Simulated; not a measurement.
# SiC: response to strain, part 2 of 2

Aim: deform SiC (equal xx and yy strain of +3 %) and compute stress, forces and field gradients with LAPW, PAW and all-electron datasets made for the crystal.

DFT PBE; a database cell (COD). «Crystal datasets» are all-electron PAW datasets made for this crystal. Earlier steps stand in the parts before.

## 5. Datasets made for this crystal

input.yaml

```yaml
crystal:
  lattice:
    - [3.1682781526, 0.0, 0.0]
    - [-1.5841390763, 2.7438093665, 0.0]
    - [0.0, 0.0, 5.048]
  atoms:
    - { symbol: Si, position: [0.3333333333, 0.6666666667, 0.0] }
    - { symbol: Si, position: [0.6666666667, 0.3333333333, 0.5] }
    - { symbol: C, position: [0.3333333333, 0.6666666667, 0.385] }
    - { symbol: C, position: [0.6666666667, 0.3333333333, 0.885] }
kpoints:
  mp_grid: { grid: [15, 15, 8] }
scf:
  occupations: { method: fermi_dirac, width: 0.08 }
hamiltonian:
  xc: pbe
  pseudopotentials: { kind: all_electron, datasets: crystal }
output:
  forces: true
  stress: true
  eigenvalues: true
  efg: { contact_densities: true }
```

Started as:

```bash
> dft run input.yaml --threads 1 --pin off --max-ram 4096MiB --backend cpu --events-out ev --progress --plain --runs-dir out
```

Output:

```text
hamiltonian.pseudopotentials.datasets: crystal makes datasets for this crystal and solves the spheres of its atoms anew in each pass: cutoff 320.0 eV, the density's 1600.0 eV; for an error of 0.50 meV an atom under PBE, 2.0 meV for the cell; an energy difference from a run of another recipe may be off by several times the error for the cell, under r2SCAN by more, where some 0.1 meV an atom stays at smaller errors; C in spheres of 0.979 Å, 4 of its electrons in bands; Si in spheres of 0.937 Å, 4 of its electrons in bands, 8 on its site; only band paths and densities of states list, in semicore columns, the levels of the semicore shells that are solved separately: 2s of Si, 2p of Si
band count auto-derived: 13 (N_el = 16.0; filled up to band 8; 12 by the electrons, moments and atoms)
Engine: dft
Pseudopotentials: kind: all_electron
Pseudopotential: Si, paw, valence charge 12, recommended cutoff 320 eV (normal), Koelling and Harmon's equation, gaussian nucleus
Pseudopotential: C, paw, valence charge 4, recommended cutoff 320 eV (normal), Koelling and Harmon's equation, gaussian nucleus
Functional definition: PBE
  parameter kappa = 0.804
  parameter beta = 0.06672455060314922
  exchange = pbe_x(kappa = kappa, mu = beta*pi^2/3)
  correlation = pbe_c(beta = beta)
Crystal: 4 atoms, lattice volume = 43.883 Å³
Basis set: ecut = 320 eV, 579 PW (Γ), exchange–correlation on 48×48×72 points (8 copies of the dense FFT grid, shifted against one another)
Bands: 13, of which v1, the nominal top of the filled ones, is band 8 counted from 1 (7 counted from 0)
Symmetry: 12 space group operations
Space group: P63mc (ITA 186), of the structure as read, at distance tolerance 3.5e-5 Å
k-points: 135 of 1800 (time reversal used)
Non-local potential: Si, projectors of the file, l = 0: 1, l = 1: 1
Non-local potential: C, projectors of the file, l = 0: 1, l = 1: 1
PAW form: soft (Blöchl's): semilocal exchange-correlation on the pseudo side does not see the compensation charge
PAW one-centre angular grid: Si, 110 points (default); XC on its mesh's 1873 points in the sphere
PAW one-centre angular grid: C, 110 points (default); XC on its mesh's 1963 points in the sphere
Initial density: superposition of atomic densities (neutral atoms: chi_scale 0, normalization atom)
Initial wavefunctions: pseudopotential atomic-orbital guess
Functional: x = pbe(κ = 0.804, μ = 0.2195149727645171), c = pbe(β = 0.06672455060314922)
iter 1 solved again at ethr=7.04e-2 eV; its pass at ethr=1.00e-1 eV (dr2=1.13e1 eV) is discarded
SCF iter   1: F=—  HF=-17861.872160 eV  |F-HF|=—  |Δ(HF+E_count)|=         —  Δρ=1.47e-1  dr2=1.14e1  ethr=7.04e-2  ⟨swp⟩=2.0  Hψ=10924  notcnv=0
preconditioner: auto → none  [insulator: Δε(μ)=4.107 eV  Ē_g=12.819 eV  σ=0.080 eV  W_gap=1.00  n_scr=8 (ndim 8)  ℏωp=22.4 eV  f_vac=0.000  D(μ)=0.00/eV (n_scr^D=0)  ε∞_Penn≈4.1]
iter 2 solved again at ethr=4.51e-3 eV; its pass at ethr=7.04e-2 eV (dr2=7.22e-1 eV) is discarded
SCF iter   2: F=—  HF=-17859.069077 eV  |F-HF|=—  |Δ(HF+E_count)|=    2.80e0  Δρ=4.99e-2  dr2=7.44e-1  ethr=4.51e-3  ⟨swp⟩=3.2  Hψ=8760  notcnv=0  defer=41
SCF iter   3: F=—  HF=-17858.923433 eV  |F-HF|=—  |Δ(HF+E_count)|=   1.46e-1  Δρ=1.70e-2  dr2=7.65e-2  ethr=4.51e-3  ⟨swp⟩=3.1  Hψ=4093  notcnv=0  defer=4
SCF iter   4: F=—  HF=-17858.955740 eV  |F-HF|=—  |Δ(HF+E_count)|=   3.23e-2  Δρ=4.48e-3  dr2=7.18e-3  ethr=4.78e-4  ⟨swp⟩=2.2  Hψ=4723  notcnv=0  defer=20
SCF iter   5: F=—  HF=-17858.958758 eV  |F-HF|=—  |Δ(HF+E_count)|=   3.02e-3  Δρ=7.06e-4  dr2=1.68e-4  ethr=4.49e-5  ⟨swp⟩=3.1  Hψ=3377  notcnv=0  defer=11
SCF iter   6: F=—  HF=-17858.961096 eV  |F-HF|=—  |Δ(HF+E_count)|=   2.34e-3  Δρ=3.11e-4  dr2=1.17e-5  ethr=1.05e-6  ⟨swp⟩=3.1  Hψ=5336  notcnv=0  defer=9
SCF iter   7: F=—  HF=-17858.961120 eV  |F-HF|=—  |Δ(HF+E_count)|=   2.39e-5  Δρ=5.23e-5  dr2=2.27e-7  ethr=7.29e-8  ⟨swp⟩=3.0  Hψ=3591  notcnv=0  defer=4
SCF iter   8: F=-17858.961121 eV  HF=-17858.961121 eV  |F-HF|=2.33e-10  |Δ(HF+E_count)|=   1.06e-6  Δρ=6.48e-6  dr2=1.37e-8  ethr=1.42e-9  ⟨swp⟩=3.0  Hψ=3527  notcnv=0
SCF 1 converged in 8 iterations: F = -17858.961106 eV  dr2 = 1.37e-8
  Residual-converged pass: ⟨swp⟩=3.0  Hψ=3494  notcnv=0  max |occ|·‖R‖ = 6.6e-6 eV (tolerance 6.7e-6 eV)  dr2=1.30e-8  dr2_onsite=7.21e-9  max |Δocc| = 3.2e-11
SCF converged after 8 iterations
Free energy (F): -17858.961106 eV
Harris-Foulkes:  -17858.961106 eV  (|F-HF|=2.33e-10)
Internal energy: -17858.961106 eV  (E = F + TS)
E sigma→0 (E₀):  -17858.961106 eV
Entropy (-TS):   -0.000000 eV (-0.000 meV/atom)
Past the cutoff: the bands carry plane waves up to 1.75 times it, of which those up to 1.5 times it add -0.000338 eV an atom, each by itself; the spheres take 0.000191 eV an atom off the energy for waves past 1.75 times it
By the cutoff:   a pressure is off by up to 0.008 GPa (1.2 times the spheres' own share and the shells' term, over an atom's volume, and 0.004 GPa: a bound that held against runs at twice the plane waves)
Past the cutoffs: a stress includes 0.0032 GPa for waves and charges beyond them, in addition to the slope of what the spheres take
In the spheres:  the bands' charges fall short by 4.1e-7 e at most (sound up to 1e-3), those of shells solved beside the bands by 7.5e-8 e (sound up to 5e-4)
Fermi energy:    11.416672 eV
--- Per-component energies (eV) ---
  The terms above E_closure are by the made datasets' own strengths, without shells solved beside the bands.
--- Forces (eV/Å), atoms counted from 1 ---
  atom   1  Si     0.00000000     0.00000000     0.50069047
  atom   2  Si     0.00000000    -0.00000000     0.50069047
  atom   3  C      0.00000000     0.00000000    -0.50067875
  atom   4  C      0.00000000    -0.00000000    -0.50067875
  max |Σ_I F_I| component: 2.34e-5 eV/Å
--- Stress (GPa, compression-positive) ---
      -12.162509       0.000000       0.000000
        0.000000     -12.162509      -0.000000
        0.000000      -0.000000      -1.581216
  P = ⅓ Tr σ = -8.6354 GPa (-86.354 kbar)
  It holds what live shells' own plane waves past their cutoff add
--- PAW observables at the nuclei: V_zz in 10²¹ V/m², potentials from the cell's mean, atoms counted from 1 ---
  atom   1  Si V_zz =    +0.674909   η = 0.0000   by run symmetry: allowed
            electrostatic potential = -1360.895876 V   contact ρ = 12816.392424 e/Å³
  atom   2  Si V_zz =    +0.674909   η = 0.0000   by run symmetry: allowed
            electrostatic potential = -1360.895876 V   contact ρ = 12816.392424 e/Å³
  atom   3  C  V_zz =    -0.194060   η = 0.0000   by run symmetry: allowed
            electrostatic potential = -417.586861 V   contact ρ = 867.147175 e/Å³
  atom   4  C  V_zz =    -0.194060   η = 0.0000   by run symmetry: allowed
            electrostatic potential = -417.586861 V   contact ρ = 867.147175 e/Å³
--- Band table (eV; the first three rows and the last of 135) ---
  k-point 0: bands = ["-5.0022", "-1.4769", "1.9342", "8.5721", "8.5721", "9.9706", "9.9706", "10.3516", "13.9229", "15.8902", "16.1971"]
  k-point 1: bands = ["-4.9260", "-1.7985", "2.3783", "8.6172", "8.6172", "9.9074", "9.9074", "9.9311", "13.9996", "16.1320", "16.2252"]
  k-point 2: bands = ["-4.6987", "-2.4701", "3.4124", "8.7484", "8.7484", "8.8900", "9.7326", "9.7326", "14.2285", "16.2611", "16.3326"]
  k-point 134: bands = ["-0.5211", "-0.5211", "2.4402", "2.4402", "4.7328", "4.7328", "8.6618", "8.6618", "15.0534", "15.0534", "16.3387"]
```

It took 26 s on 1 thread of Arm Neoverse V1, shared host; peak memory 0.68 GiB.

Read from it: pressure -8.64 GPa; gap on the k mesh 2.20 eV; largest force 0.501 eV/Å; Vzz Si1 0.67 (η = 0.00), C3 -0.19 (η = 0.00) (10²¹ V/m²).

## 6. Stress and forces compared

Stress (GPa, compression positive):

```csv
method,xx,yy,zz,yz,xz,xy
LAPW,-12.16,-12.16,-1.57,0.00,0.00,0.00
PAW,-12.20,-12.20,-1.61,0.00,0.00,0.00
crystal datasets,-12.16,-12.16,-1.58,0.00,0.00,0.00
```

Forces (eV/Å):

```csv
atom,LAPW x,LAPW y,LAPW z,PAW x,PAW y,PAW z,crystal datasets x,crystal datasets y,crystal datasets z
Si1,0.000,0.000,0.501,0.000,0.000,0.501,0.000,0.000,0.501
Si2,0.000,0.000,0.501,0.000,0.000,0.501,0.000,0.000,0.501
C3,0.000,0.000,-0.501,0.000,0.000,-0.501,0.000,0.000,-0.501
C4,0.000,0.000,-0.501,0.000,0.000,-0.501,0.000,0.000,-0.501
```

| method | pressure (GPa) | gap on the k mesh (eV) | largest force (eV/Å) | Vzz Si1 (10²¹ V/m²) | Vzz C3 (10²¹ V/m²) | SCF cycles, all passes |
| --- | --- | --- | --- | --- | --- | --- |
| LAPW | -8.63 | 2.20 | 0.501 | – | – | 8 |
| PAW | -8.67 | 2.20 | 0.501 | 0.69 | -0.21 | 6 |
| crystal datasets | -8.64 | 2.20 | 0.501 | 0.67 | -0.19 | 8 |

## 7. Results

What follows sums up all 2 parts.

| quantity | value |
| --- | --- |
| pressure | LAPW -8.63, PAW -8.67, crystal datasets -8.64 GPa |
| largest shear or deviatoric stress (LAPW) | 7.05 GPa |

In words: The largest part of the stress beyond the pressure is 7.05 GPa in size, in the zz component; the atoms are carried along and not relaxed. No run of the undeformed cell stands beside it, so the pressure holds what the given cell had before the change. PAW: stress within 0.04 GPa of LAPW, forces within 1 meV/Å. Crystal datasets: stress within 0.01 GPa of LAPW, forces within 1 meV/Å.
